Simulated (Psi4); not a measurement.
**HBr (hydrogen bromide): SCAN/cc-pVTZ (sweep point 2)**

Aim: the vertical ionisation energy of HBr (hydrogen bromide) at SCAN/cc-pVTZ (sweep point 2), from 2 runs. 

The results are computed with Psi4 1.11.

**What is known from experiment.**

Compiled equilibrium bond lengths of gaseous HBr are 0.1414 nm from spectroscopy [12] and 1.4145 Å from microwave spectroscopy [14]; a bond length of 1.41 Å is also tabulated [13]. Rotational constants were obtained from infrared line positions of the gas in an absorption cell, with a grating spectrometer that fully separated the lines of the two bromine isotopes [8]. For H⁷⁹Br, B₀ is 8.3516 ± 0.0001 cm⁻¹ and B₁ is 8.1190 ± 0.0001 cm⁻¹; for H⁸¹Br they are 8.3490 ± 0.0002 and 8.1165 ± 0.0002 cm⁻¹ [8]. The derived equilibrium constant of H⁷⁹Br, Bₑ = 8.4678 ± 0.0001 cm⁻¹ [8], is the one that corresponds to a calculated minimum-energy geometry. A compiled B of 8.46 cm⁻¹ [7] lies close to this equilibrium constant and well above B₀. The same infrared study places the fundamental of H⁷⁹Br at 2558.939 ± 0.001 cm⁻¹, and the first overtone at 5027.378 cm⁻¹ for H⁷⁹Br and 5026.636 cm⁻¹ for H⁸¹Br [8]. It also quotes a third overtone of H⁷⁹Br at 9694.495 cm⁻¹ from earlier photographic work [8]. Anharmonic analysis of the band centres gives a harmonic frequency ωₑ of 2649.855 cm⁻¹ for H⁷⁹Br [8]. Anharmonicity thus lowers the fundamental by about 91 cm⁻¹, and a harmonic calculation belongs beside ωₑ. Of the compiled stretching frequencies, 2558 cm⁻¹ for the vapour [18] matches the fundamental and 2650 cm⁻¹ [12] the harmonic value.

The compiled dissociation energies are 87.5 kcal/mol at 298 K [1], 87 kcal/mol [3] and 362 kJ/mol [2], which agree to within about 4 kJ/mol. A static well depth computed without spin-orbit coupling lies higher than the dissociation energy at absolute zero for two reasons: the zero-point energy of the molecule takes away about 16 kJ/mol, and the spin-orbit stabilisation of the free bromine atom about 15 kJ/mol more. At 298 K, thermal enthalpy restores about 4 kJ/mol. The enthalpy of formation of the gas from the elements is compiled as −36.2 kJ/mol [4, 5] and as −8.66 kcal/mol [6], the same value in different units; at 298 K the reference state of bromine is the liquid, so a calculation that starts from gaseous Br₂ must also include its vaporisation. The permanent dipole moment is compiled as 2.74 × 10⁻³⁰ C m [9], 0.82 D [10] and 0.827 D [11], which agree to about one per cent. Mean polarisability volumes are 3.49 Å³ from molar refraction [16], 3.58 × 10⁻²⁴ cm³ in an older compilation [15] and 3.61 × 10⁻²⁴ cm³ [17]; 1 Å³ equals 10⁻²⁴ cm³, so these values span 0.12 Å³. For the deuterated molecule DBr, the magnitude of the ⁷⁹Br nuclear quadrupole coupling is compiled as 533 MHz [19]. Comparison with a computed electric field gradient also requires the quadrupole moment of the ⁷⁹Br nucleus.

Sources

[1] a printed reference work, on bond dissociation energies of gaseous molecules
[2] a printed reference work, on chemical bonds, bond energies and intermolecular forces
[3] a printed reference work, on electronegativity, bond polarity and oxidation numbers
[4] a printed reference work, on thermochemical and physical properties of inorganic compounds
[5] a printed reference work, on standard thermodynamic data of elements and compounds
[6] a printed reference work, on heats and free energies of formation of compounds
[7] a printed reference work, on rotational energy levels and spectroscopy of linear molecules
[8] "Infrared Spectrum of Hydrobromic Aid" (1960, doi:10.6028/jres.064A.039)
[9] a printed reference work, on preparation and properties of halogens and hydrogen halides
[10] a printed reference work, on bond lengths and dipole moments of small molecules
[11] a printed reference work, on permittivity and dipole moments of gases
[12] a printed reference work, on molecular spectroscopy data for small molecules
[13] a printed reference work, on bond energies and bond lengths of simple molecules
[14] a printed reference work, on bond lengths and angles of gas-phase inorganic molecules
[15] a printed reference work, on heats of formation and intermolecular forces of molecules
[16] a printed reference work, on dipole moments and polarizabilities of small molecules
[17] a printed reference work, on molecular dipole moments, polarizabilities and electron affinities
[18] a printed reference work, on XH stretching frequencies of simple hydrides
[19] a printed reference work, on nuclear quadrupole coupling in diatomic halides

The runs below aren't set against these values.

## 1. The molecule

HBr: 2 atoms, total charge 0, spin state singlet. SMILES: `Br`. The coordinates come from a PBE0-D4/def2-TZVP relaxation.

Bond lengths: Br1–H2 1.420 Å.

## 2. A single-point energy at SCAN/cc-pVTZ (sweep point 2)

brh.dat reads:

```
memory 1.6 GB

molecule {
  0 1
  Br    -1.13992059     0.41188471    -0.57646095
  H      1.13992059    -0.41188471     0.57646095
  units bohr
  symmetry c1
}

set {
  basis                cc-pVTZ
  puream               true
  scf_type             pk
  dft_radial_points    99
  dft_spherical_points 590
}

E, wfn = energy('scan', return_wfn=True)
print_variables()
```

Command:

```sh
$ psi4 brh.dat brh.out -n 1
```

brh.out:

```text
[...]
  Running in c1 symmetry.
[...]
  Nuclear repulsion =   13.038750043586015
[...]
  Multiplicity = 1
[...]
  Nalpha       = 18
  Nbeta        = 18
[...]
    Number of basis functions: 57
[...]
   @RKS iter   1: -2574.70015688998001   -1.15586e+00   2.14298e-02 DIIS/ADIIS
[...]
   @RKS iter   7: -2574.98858262119393   -1.35660e-08   3.95804e-07 DIIS
[...]
    Orbital Energies [Eh]
    ---------------------
    Doubly Occupied:
       1A   -482.296608     2A    -62.323202     3A    -56.109587
       4A    -56.106756     5A    -56.106756     6A     -8.649906
       7A     -6.453655     8A     -6.441442     9A     -6.441442
      10A     -2.550437    11A     -2.546846    12A     -2.546846
      13A     -2.537908    14A     -2.537908    15A     -0.760706
      16A     -0.423170    17A     -0.285551    18A     -0.285551
[...]
  @RKS Final Energy: -2574.98858262119393
   => Energetics <=
    Nuclear Repulsion Energy =             13.0387500435860151
    One-Electron Energy =               -3608.7115279035974709
    Two-Electron Energy =                1112.5465389907983536
    DFT Exchange-Correlation Energy =     -91.8623437519807879
    Empirical Dispersion Energy =           0.0000000000000000
    VV10 Nonlocal Energy =                  0.0000000000000000
    Total Energy =                      -2574.9885826211939275
[...]
 Multipole Moments:
 ------------------------------------------------------------------------------------
     Multipole            Electronic (a.u.)      Nuclear  (a.u.)        Total (a.u.)
 ------------------------------------------------------------------------------------
 L = 1.  Multiply by 2.5417464519 to convert [e a0] to [Debye]
 Dipole X            :          0.0000000            0.0000000            0.0000000
 Dipole Y            :          0.0000000            0.0000000            0.0000000
 Dipole Z            :         -1.0843154            1.4657917            0.3814764
 Magnitude           :                                                    0.3814764
[...]
```

Wall time 21 s (1 thread of Intel Xeon at 2.70GHz, shared host); peak memory 1.5 GiB.

## 3. The doublet cation

brh.inp reads:

```
memory 1600 mb

molecule mol {
  1 2
  Br    -1.13992059     0.41188471    -0.57646095
  H      1.13992059    -0.41188471     0.57646095
  units au
  symmetry c1
}

set {
  reference            uks
  puream               true
  scf_type             pk
  dft_radial_points    99
  dft_spherical_points 590
  maxiter              100
}

E, wfn = energy('scan/cc-pVTZ', return_wfn=True)
```

Command:

```sh
$ psi4 -n 1 brh.inp brh.out
```

brh.out:

```text
[...]
  Running in c1 symmetry.
[...]
  Nuclear repulsion =   13.038750043586015
[...]
  Multiplicity = 2
[...]
  Nalpha       = 18
  Nbeta        = 17
[...]
    Number of basis functions: 57
[...]
   @UKS iter   1: -2574.38578169880566   -8.41487e-01   1.85972e-02 ADIIS/DIIS
[...]
   @UKS iter   9: -2574.55749098608703   -1.96010e-08   9.75545e-07 DIIS
[...]
   @S^2 Observed:                7.548353608E-01
[...]
    Orbital Energies [Eh]
    ---------------------
    Alpha Occupied:
       1A   -482.695822     2A    -62.719502     3A    -56.509743
       4A    -56.504380     5A    -56.501356     6A     -9.044731
       7A     -6.852202     8A     -6.841181     9A     -6.828566
      10A     -2.949970    11A     -2.948373    12A     -2.939049
      13A     -2.930519    14A     -2.929327    15A     -1.140581
      16A     -0.758543    17A     -0.683716    18A     -0.624541
    Alpha Virtual:
      19A     -0.315228    20A     -0.070925    21A     -0.042683
      22A     -0.008642    23A      0.010918    24A      0.012296
      25A      0.021597    26A      0.029126    27A      0.043366
[...]
  @UKS Final Energy: -2574.55749098608703
   => Energetics <=
    Nuclear Repulsion Energy =             13.0387500435860151
    One-Electron Energy =               -3594.8610763894321281
    Two-Electron Energy =                1098.8254738441692098
    DFT Exchange-Correlation Energy =     -91.5606384844099495
    Empirical Dispersion Energy =           0.0000000000000000
    VV10 Nonlocal Energy =                  0.0000000000000000
    Total Energy =                      -2574.5574909860870321
[...]
 Multipole Moments:
 ------------------------------------------------------------------------------------
     Multipole            Electronic (a.u.)      Nuclear  (a.u.)        Total (a.u.)
 ------------------------------------------------------------------------------------
 L = 1.  Multiply by 2.5417464519 to convert [e a0] to [Debye]
 Dipole X            :          0.0000000            0.0000000            0.0000000
 Dipole Y            :         -0.0000000            0.0000000           -0.0000000
 Dipole Z            :         -0.8647646            1.4657917            0.6010271
 Magnitude           :                                                    0.6010271
[...]
```

Wall time 23 s (1 thread of Intel Xeon at 2.70GHz, shared host); peak memory 1.5 GiB.

## 4. Results

At SCAN/cc-pVTZ (sweep point 2):

```
                                          quantity           value
                         singlet HBr: total energy  -2574.98858 Eh
                        singlet HBr: dipole moment          0.97 D
                          singlet HBr: HOMO energy        -7.77 eV
                          singlet HBr: LUMO energy        -0.72 eV
                        singlet HBr: HOMO–LUMO gap         7.05 eV
                      doublet cation: total energy  -2574.55749 Eh
doublet cation: HOMO energy (highest over α and β)       -16.58 eV
 doublet cation: LUMO energy (lowest over α and β)       -15.60 eV
                              doublet cation: ⟨S²⟩           0.755
vertical ionisation energy (to the doublet cation)       11.731 eV
```

What this shows: The vertical ionisation energy comes to 11.73 eV (1132 kJ/mol). −ε(HOMO) before ionisation, 7.77 eV, is 3.96 eV below this ionisation energy.
